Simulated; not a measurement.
# MgS (Niningerite): from the listed structure to its properties

This session takes MgS (Niningerite) and sets out to relax cell and atoms, compute bands, density of states and charges, get the carriers' masses and fit an equation of state.

Method: DFT r2SCAN, scalar-relativistic, plane waves, PAW.

### 1 The system as given

The structure is cubic, space group Fm-3m (No. 225). Conventional cell: a = 5.203 Å, b = 5.203 Å, c = 5.203 Å, α = 90.00°, β = 90.00°, γ = 90.00°. Mg (site symmetry m-3m) is surrounded by 6 S at 2.60 Å. S (site symmetry m-3m) has 6 Mg at 2.60 Å as nearest neighbours.

As a file:

```
Mg S
1.0
     0.00000    2.60165    2.60165
     2.60165    0.00000    2.60165
     2.60165    2.60165    0.00000
Mg S
1 1
Cartesian
  0.0000 0.0000 0.0000
  2.6016 2.6016 2.6016
```

The structure comes from the Crystallography Open Database.

(A quick probe on a coarse mesh, which set the mesh and smearing, is not shown.)

### 3 The relaxation

Input file input.yaml:

```yaml
crystal:
  lattice:
    - [0.0, 2.60165, 2.60165]
    - [2.60165, 0.0, 2.60165]
    - [2.60165, 2.60165, 0.0]
  atoms:
    - { symbol: Mg, position: [0.0, 0.0, 0.0] }
    - { symbol: S, position: [0.5, 0.5, 0.5] }
basis:
  ecutwfc: 500
kpoints:
  mp_grid: { grid: [8, 8, 8] }
hamiltonian:
  xc: r2scan
scf:
  occupations: { method: gaussian, width: 0.02 }
output:
  forces: true
  stress: true
  eigenvalues: true
relax:
  adjacent_minimum: "off"
  f_tol: 0.005
  max_steps: 80
  cell: { stress_tol: 0.05 }
```

On the command line:

```bash
$ dft run input.yaml --threads 1 --pin off --max-ram 2560MiB --backend cpu --events-out ev --progress --plain --runs-dir out
```

Further runs follow: electronic structure at the relaxed geometry; seeking the band edges over the whole zone; eigenvalues a small step from each edge; point at V/V0 = 0.97; point at V/V0 = 1.03; point at V/V0 = 0.94; point at V/V0 = 1.06.

**Question.** What will these runs give? Wanted: relaxed cell; volume; formation energy; gap; Bader charges; gap over the zone; valence top, conduction bottom; hole masses; electron masses.

As calculated:

| quantity | value |
| --- | --- |
| relaxed cell (conventional) | a = 5.203 Å, b = 5.203 Å, c = 5.203 Å, α = 90.00°, β = 90.00°, γ = 90.00° |
| space group (0.01 Å) | Fm-3m (No. 225) |
| volume | 17.61 Å³/atom |
| formation energy (elements from runs with the same settings, not shown) | -1.68 eV/atom |
| gap | 3.46 eV, indirect on the path |
| Bader charges | Mg +1.71, S -1.71 e |
| gap over the zone | 3.46 eV, indirect |
| valence top, conduction bottom (fractional k) | (0.000, 0.000, 0.000), (0.000, 0.500, 0.500) |
| hole masses | 0.21 to 7.82 m0 along the directions sampled |
| electron masses | 0.30 to 0.52 m0 along the directions sampled |
| equilibrium volume of the fit | 17.61 Å³/atom |
| bulk modulus | 80 GPa |
| its pressure derivative | 4.1 |

**Reading.** The volume hardly moved (+0.0 %). A measured lattice constant a of MgS is 5.2023 Å (294.15 K; a printed reference work, data compilation); the calculated 5.203 Å misses it by 0.0 %. That is the cell relaxed with r2SCAN, without thermal expansion or zero-point motion. The gap is 3.46 eV, with the valence top at Γ and the conduction bottom at X on the path. Of the projected weight, the top eV of the valence band is S 3p (100 %), and the lowest eV of the conduction band Mg 3s (88 %). Bader charges of up to 1.7 e point to largely ionic bonding. ELF agrees: its highest values form a closed shell around S. The curvatures give 0.30 to 0.52 m0 for electrons and 0.21 to 7.82 m0 for holes. These cover the sampled directions only. The fit puts the minimum at 17.61 Å³/atom with B = 80 GPa and B' = 4.1. The gap on the mesh goes from 3.59 eV at the smallest volume to 3.34 eV at the largest.

**Sources of the measured values.**

A printed reference work, data compilation reports, for a bulk crystal of MgS at 294.15 K: lattice constant a 5.2023 Å.

Time and hardware: 9 of the runs behind this (inputs of 2 atoms) took 2.1 to 17 s of wall time each (median 3.1 s), on one thread of Intel Xeon Platinum 8375C (Ice Lake). Among them: r2SCAN single point (6 runs), 2.1 to 17 s each; r2SCAN cell relaxation, 4.7 s. Each time covers all that its run computed. The hosts were shared, so the times are rough. The program was a development build.
